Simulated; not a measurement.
# HNO2 (nitrous acid): FCI/STO-3G

Aim: the vertical singlet–triplet gap of HNO2 (nitrous acid) at FCI/STO-3G, from 2 runs. 

Program for the calculation: unnamed code.

61 further runs of the same task are left out: 1 that didn't finish, 60 set aside as unsound or not needed.

**Experimental background.**

Nitrous acid has planar trans and cis conformers, which need separate calculations. For the ideal gas at 0 K, a reference work gives formation enthalpies from the elements of $-17.37 \pm 0.32$ kcal/mol (trans) and $-16.85 \pm 0.32$ kcal/mol (cis) [1]. Another compilation gives $-78.66$ and $-76.57$ kJ/mol, respectively, for the gas [2]; these fit room temperature rather than 0 K, since the thermal shift makes the formation enthalpy more negative by roughly 6 kJ/mol. Both place trans lower, by $0.52$ kcal/mol [1] and $2.09$ kJ/mol [2]. Zero-point energy makes the 0 K formation enthalpies less negative than static reaction energies, by roughly 5 kcal/mol. The total dipole moment of the gas-phase cis conformer is compiled as $1.423$ D [4].

Infrared spectra were taken at 11 K in solid argon, on material sublimed from electron-irradiated ice and redeposited with the argon; both conformers were identified by comparison with literature band positions [3]. The trans lines include the O–H stretch at $3568.4$ cm$^{-1}$, the N=O stretch at $1688.1$ cm$^{-1}$ and, as the lower member of a close pair, the N–O–H bend at $1263.8$ cm$^{-1}$ [3]. For cis, the N=O stretch lies at $1632.8$ cm$^{-1}$ and the N–O stretch at $850.2$ cm$^{-1}$ [3]. These are anharmonic fundamentals of a molecule held in a matrix. A harmonic calculation should place the O–H stretch higher, by roughly 200 cm$^{-1}$, mostly through anharmonicity, with a smaller contribution from the lowering of this mode by argon.

Sources

[1] a printed reference work, on enthalpies of formation of small gas molecules
[2] a printed reference work, on thermochemical data and chemical exergy of inorganic compounds
[3] "VIZSLA -- Versatile Ice Zigzag Sublimation Setup for Laboratory Astrochemistry" (2021, arXiv:2107.00445)
[4] a printed reference work, on electric dipole moments of small molecules

The runs below aren't set against these values.

## Step 1: Starting point

The species is HNO2 (4 atoms), meant as a singlet with charge 0. SMILES: `O=NO`. The shape is that of a PBE0-D4/def2-TZVP optimisation.

Bond lengths: O1–N2 1.162 Å, N2–O3 1.397 Å, O3–H4 0.967 Å. Angles: O1–N2–O3 111.2°, N2–O3–H4 102.9°.

## Step 2: A single-point energy at FCI/STO-3G

File run.yaml:

```yaml
crystal:
  periodic: [false, false, false]
  atoms:
    - {symbol: O, position_ang: [0.413650, 0.047230, 1.437260]}
    - {symbol: N, position_ang: [0.320150, -0.419400, 0.377370]}
    - {symbol: O, position_ang: [-0.362650, 0.434660, -0.492650]}
    - {symbol: H, position_ang: [-0.371140, -0.062490, -1.321980]}
basis:
  gaussian:
    orbitals: STO-3G
accuracy: high
correlation:
  method: fci
  frozen_orbitals: {H: 0, "N": 1, O: 1}
```

On the command line:

```sh
$ dft run run.yaml --threads 1 --pin off --max-ram 3480MiB --events-out events.jsonl --progress --plain --runs-dir runs
```

Standard output:

```text
Warning: RAYON_NUM_THREADS=1 ignored (pool sized by the plan → 1); use --threads N
Functional definition: HF
  name "HF"
  exchange = exact_x
  correlation = 0
275 factors; integrals over basis functions are off by at most 2.3e-8 eV
mean field evaluation 1: about -5491.5900 eV, gradient 2.7e1 eV
mean field evaluation 2: about -5491.7487 eV, gradient 2.7e1 eV
mean field evaluation 4: about -5494.0478 eV, gradient 2.4e0 eV
mean field evaluation 8: about -5494.1180 eV, gradient 2.5e-2 eV
mean field -5494.11499291 eV, -201.9050019446 hartree, gradient 2.8e-8 eV, S^2 0.000000; 0 other end points of the search recorded, 0 dependent functions left out; unrestricted orbitals would lower it
mean field evaluation 16: about -5493.8860 eV, gradient 4.6e0 eV
3 core orbitals not correlated: weight in the atoms' cores, before any rotation towards them, 1.000 or more for the frozen orbitals, at most 0.000 for the correlated occupied ones
reference -5494.11499291 eV, -201.9050019446 hartree; 9, 9 occupied and 4, 4 virtual orbitals, 275 factors
state -5499.39613288 eV, -202.0990802588 hartree
Total energy: -5499.39613288 eV, -202.0990802588 hartree
```

Run time: 1.3 s. Hardware: 1 thread of Intel Xeon 6975P-C (Granite Rapids), shared host; peak memory 0.12 GiB.

## Step 3: The triplet

File job.yaml:

```yaml
basis:
  gaussian:
    orbitals: STO-3G
crystal:
  periodic: [false, false, false]
  atoms:
    - symbol: O
      position_ang: [0.413650, 0.047230, 1.437260]
    - symbol: N
      position_ang: [0.320150, -0.419400, 0.377370]
    - symbol: O
      position_ang: [-0.362650, 0.434660, -0.492650]
    - symbol: H
      position_ang: [-0.371140, -0.062490, -1.321980]
magnetization:
  spin_polarized: true
  initial_magnetization: 2
correlation:
  method: fci
  frozen_orbitals: {H: 0, "N": 1, O: 1}
accuracy: high
```

On the command line:

```sh
$ dft run job.yaml --threads 1 --pin off --max-ram 3480MiB --events-out events.jsonl --progress --plain --runs-dir runs
```

Standard output:

```text
Warning: RAYON_NUM_THREADS=1 ignored (pool sized by the plan → 1); use --threads N
Functional definition: HF
  name "HF"
  exchange = exact_x
  correlation = 0
275 factors; integrals over basis functions are off by at most 2.3e-8 eV
mean field evaluation 1: about -5491.5062 eV, gradient 1.2e1 eV
mean field evaluation 2: about -5491.7027 eV, gradient 1.3e1 eV
mean field evaluation 4: about -5492.9797 eV, gradient 2.0e0 eV
mean field evaluation 8: about -5493.1492 eV, gradient 1.6e-1 eV
mean field evaluation 16: about -5493.1485 eV, gradient 1.5e-8 eV
mean field -5493.14851865 eV, -201.8694846704 hartree, gradient 1.5e-8 eV, S^2 2.020890; 0 other end points of the search recorded, 0 dependent functions left out
3 core orbitals not correlated: weight in the atoms' cores, before any rotation towards them, 1.000 or more for the frozen orbitals, at most 0.000 for the correlated occupied ones
reference -5492.99591462 eV, -201.8638765761 hartree; 10, 8 occupied and 3, 5 virtual orbitals, 275 factors
state -5496.98080662 eV, -202.0103186560 hartree
Total energy: -5496.98080662 eV, -202.0103186560 hartree
```

Wall time 1.2 s (1 thread of Intel Xeon 6975P-C (Granite Rapids), shared host); peak memory 0.11 GiB.

## Step 4: What came out

At FCI/STO-3G, 3 core orbitals frozen:

| quantity | value |
| --- | --- |
| singlet: total energy | -202.09908 Eh |
| singlet: correlation energy (3 core orbitals frozen) | -194.1 mEh |
| triplet: total energy | -202.01032 Eh |
| triplet: correlation energy (3 core orbitals frozen) | -146.4 mEh |
| vertical energy of the triplet above the singlet | 2.415 eV |

In words: At this shape the triplet lies 2.42 eV (233 kJ/mol) above the singlet. In a minimal basis such a difference can be off by several eV, whatever the method. The restricted solution (singlet) is unstable to spin breaking: an unrestricted one lies lower.
